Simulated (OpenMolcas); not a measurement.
# One shape, several levels: quartet NO2

We compute a comparison of 3 runs (U-r2SCAN/STO-3G, UPBE/STO-3G, ROCCSD/STO-3G) of quartet NO2. 

The results are computed with OpenMolcas 26.06.

**Experimental background.**

Nitrogen dioxide is a bent molecule. In the gas phase, a compiled structure gives an N–O bond length of 1.188 ± 0.005 Å and an O–N–O angle of 134.10 ± 0.25° [4].

Its compiled enthalpy of formation from the elements, for the ideal gas at 0 K, is 8.59 ± 0.2 kcal/mol [1]. At 298 K, reference works give 34.23 ± 0.5 kJ/mol [2] and 7.93 kcal/mol [3]. The second of these is about 33 kJ/mol, so the two differ by roughly 1 kJ/mol, more than the uncertainty attached to the first. The molar heat capacity of the gas at constant volume is listed as 6.9 cal/(mol K) at room temperature [8].

The first adiabatic ionisation energy is 9.586 ± 0.002 eV [6] and the electron affinity 2.273 eV [7], both compiled values. The gas-phase proton affinity is tabulated as 591.0 kJ/mol [5]. For the oxygen 1s level, a compilation of gas-phase photoelectron data gives a binding energy of 541.3 eV [11].

The permanent electric dipole moment is listed as 0.316 × 10⁻¹⁸ esu cm, and the mean polarisability volume as 30.2 × 10⁻²⁵ cm³ [9].

In the near infrared, the ν₁+3ν₃ combination band of the main isotopologue, ¹⁶O¹⁴N¹⁶O, is centred at 5984.7 cm⁻¹, a value quoted from earlier work [10]. The same band of ¹⁸O¹⁴N¹⁸O was first observed at 5854 cm⁻¹, with a Fourier-transform spectrometer coupled to an optical cavity that lengthens the absorption path [10]. That measurement was made at room temperature on a gas mixture at a total pressure of 8.2 mbar, prepared by oxygen exchange between NO₂ and H₂¹⁸O [10]. Replacing both oxygen atoms thus lowers the band centre by about 131 cm⁻¹. Because of anharmonicity, both centres lie below the corresponding sums of harmonic wavenumbers.

Sources

[1] a printed reference work, on enthalpies of formation of small gas molecules
[2] a printed reference work, on thermodynamic properties of minerals and nitrogen compounds
[3] a printed reference work, on thermochemical properties of nickel, niobium and nitrogen compounds
[4] a printed reference work, on bond lengths and angles of inorganic molecules
[5] a printed reference work, on gas-phase proton affinities and ionisation energies
[6] a printed reference work, on ionisation energies of gas-phase atoms and small molecules
[7] a printed reference work, on electron affinities and ionization of atoms and molecules
[8] a printed reference work, on kinetic theory and specific heats of gases
[9] a printed reference work, on physical properties of adsorbate gases and vapors
[10] "Experimental observation of the ν1+3ν3 combination bands of 16O14N18O and 18O14N18O in the near infrared spectral region" (2024, doi:10.1016/j.heliyon.2024.e24853)
[11] a printed reference work, on core-level binding energies from photoelectron spectroscopy

This is context; the session makes no direct comparison.

## 1. The system as given

NO2 has 3 atoms, charge 0, and is taken as a quartet. As SMILES of the parent species, `[O]N=O`. The coordinates come from a PBE0-D4/def2-TZVP relaxation. That shape belongs to the parent species and isn't relaxed for this state.

Bond lengths: O1–N2 1.183 Å, N2–O3 1.183 Å. Angles: O1–N2–O3 134.8°.

## 2. The energy at U-r2SCAN/STO-3G (run 1)

The input, input.xyz:

```xyz
3

O      0.209760    -1.082190     0.000620
N     -0.265470    -0.009110    -0.145890
O      0.055690     1.091300     0.145270
```

The input, test.input:

```
* NO2 Kohn-Sham DFT
&GATEWAY
BasLib=$CurrDir
Coord=input.xyz
Basis=STO-3G
Group=NoSym
&SEWARD
GridInput
Grid=UltraFine
End of Grid
&SCF
UHF
Spin=4
KSDFT=2
1.0 MGGA_X_R2SCAN
1.0 MGGA_C_R2SCAN
Thresholds=1e-10 1e-07 1e-07 1e-05
PrOrbitals=1 1
```

The basis set STO-3G is read from a file made from the Basis Set Exchange's data (not shown).

Started as:

```sh
$ export MOLCAS_MEM=1860
$ pymolcas test.input > test.log
```

Standard output:

```text
--- Start Module: gateway ---
[...]
--- Stop Module: gateway /rc=_RC_ALL_IS_WELL_ ---
--- Start Module: seward ---
[...]
      Basis functions           15
--- Stop Module: seward /rc=_RC_ALL_IS_WELL_ ---
--- Start Module: scf ---
[...]
       Convergence after  17 Iterations
[...]
::    Total KS-DFT energy                            -202.0388379521
[...]
      Total spin, S                                     1.5004443673
[...]
      Total electronic charge=   23.000000
      Total            charge=   -0.000000
[...]
      Dipole Moment (debye):
      Origin of the operator (angstrom)=    0.0115    0.0004    0.0063
                   X=  2.8828E-01               Y=  9.9021E-03               Z=  1.5843E-01           Total=  3.2909E-01
      Quadrupole Moment (debye*angstrom):
[...]
--- Stop Module: scf /rc=_RC_ALL_IS_WELL_ ---
[...]
```

Run time: 4.2 s. Hardware: 1 thread of Intel Xeon 6975P-C (Granite Rapids), shared host; peak memory 0.37 GiB.

## 3. The energy at UPBE/STO-3G (run 2)

input.xyz is that of step 2.

The input, test.input:

```
* NO2 Kohn-Sham DFT
>>> EXPORT MOLCAS_PRINT=2
&GATEWAY
BasLib
$CurrDir
Coord
input.xyz
Basis
STO-3G
Group
NoSym
&SEWARD
GridInput
Grid=UltraFine
End of Grid
&SCF
UHF
Spin
4
KSDFT
PBE
Thresholds
1e-10 1e-07 1e-07 1e-05
PrOrbitals
1 1
```

The basis set STO-3G is read from a file made from the Basis Set Exchange's data (not shown).

Started as:

```sh
$ export MOLCAS_MEM=1860
$ pymolcas test.input > test.log
```

Standard output:

```text
--- Start Module: gateway ---
[...]
--- Stop Module: gateway /rc=_RC_ALL_IS_WELL_ ---
--- Start Module: seward ---
[...]
      Basis functions           15
--- Stop Module: seward /rc=_RC_ALL_IS_WELL_ ---
--- Start Module: scf ---
[...]
       Convergence after  18 Iterations
[...]
::    Total KS-DFT energy                            -201.8900146475
[...]
      Total spin, S                                     1.5001767278
[...]
      Total electronic charge=   23.000000
      Total            charge=   -0.000000
[...]
      Dipole Moment (debye):
      Origin of the operator (angstrom)=    0.0115    0.0004    0.0063
                   X=  2.7266E-01               Y=  9.3649E-03               Z=  1.4985E-01           Total=  3.1127E-01
      Quadrupole Moment (debye*angstrom):
[...]
--- Stop Module: scf /rc=_RC_ALL_IS_WELL_ ---
[...]
```

Run time: 3.3 s. Hardware: 1 thread of Intel Xeon 6975P-C (Granite Rapids), shared host; peak memory 0.37 GiB.

## 4. A single-point energy at ROCCSD/STO-3G (run 3)

input.xyz is that of step 3.

The input, test.inp:

```
&GATEWAY
  BasLib=$CurrDir
  Coord=input.xyz
  Basis=STO-3G
  Group=NoSym

&SEWARD

&SCF
  UHF
  Spin=4
  Thresholds=1e-10 1e-07 1e-07 1e-05
  PrOrbitals=1 1

&RASSCF
  FileOrb=$Project.UnaOrb
  Spin=4
  Nactel=3 0 0
  Inactive=10
  Ras2=3
  OutOrbitals=Canonical
  OrbListing=Nothing

&MOTRA
  JobIph
  Frozen=3

&CCSDT
  CCSD
  Iterations=80
  Accuracy=1e-08
  Extrapolation=5 4
```

The basis set STO-3G is read from a file made from the Basis Set Exchange's data (not shown).

Started as:

```sh
$ export MOLCAS_MEM=1860
$ pymolcas test.inp > test.log
```

Standard output:

```text
--- Start Module: gateway ---
[...]
--- Stop Module: gateway /rc=_RC_ALL_IS_WELL_ ---
[...]
      Basis functions           15
[...]
       Convergence after  18 Iterations
[...]
::    Total SCF energy                               -201.2172768252
[...]
      Total spin, S                                     1.5024137792
[...]
      Number of active orbitals                  3
[...]
      Spin quantum number                      1.5
[...]
      Active orbitals                            3
[...]
      Number of CSFs                             1
[...]
      Number of root(s) required                 1
[...]
      Convergence after  9 iterations
[...]
      printout of CI-coefficients larger than  0.05 for root  1
      energy=    -201.212939
      conf/sym  111     Coeff  Weight
             1  uuu   1.00000 1.00000
      Natural orbitals and occupation numbers for root  1
      sym 1:   1.000000   1.000000   1.000000
      ************************************************************************************************************************
      *                                                    Final results                                                     *
[...]
::    RASSCF root number  1 Total energy:   -201.21293870
[...]
      Total electronic charge=   23.000000
      Total            charge=   -0.000000
[...]
      Dipole Moment (debye):
      Origin of the operator (angstrom)=    0.0115    0.0004    0.0063
                   X=  4.4605E-01               Y=  1.5315E-02               Z=  2.4514E-01           Total=  5.0920E-01
      Quadrupole Moment (debye*angstrom):
[...]
--- Start Module: motra ---
[...]
      *** WARNING: Default frozen orbitals is overwritten by user input.
      *** Default values:   3
[...]
--- Stop Module: motra /rc=_RC_ALL_IS_WELL_ ---
--- Start Module: ccsdt ---
[...]
      Convergence after                    18  Iterations
      Total energy (diff) :    -201.32526438       0.00000001
[...]
--- Stop Module: ccsdt /rc=_RC_ALL_IS_WELL_ ---
[...]
```

Wall time 1.6 s (1 thread of Intel Xeon 6975P-C (Granite Rapids), shared host); peak memory 0.37 GiB.

## 5. Overview of the runs

```
run            level  integration grid  frozen core orbitals  energy (Eh)  dipole moment (D)  HOMO energy (eV)   ⟨S²⟩  wall time
  1  U-r2SCAN/STO-3G         UltraFine                     –  -202.038838               0.33             -0.28  3.752      4.2 s
  2      UPBE/STO-3G         UltraFine                     –  -201.890015               0.31              0.39  3.751      3.3 s
  3    ROCCSD/STO-3G                 –                     3  -201.325264                  –                 –      –      1.6 s
```

## 6. Summary of results

| quantity | value |
| --- | --- |
| run 3: total energy | -201.32526 Eh |

Totals of different functionals can't be ranked against each other. In runs 1, 2, 3 the basis is minimal, so the values are rough. All runs together took 9.1 s, the longest 4.2 s.
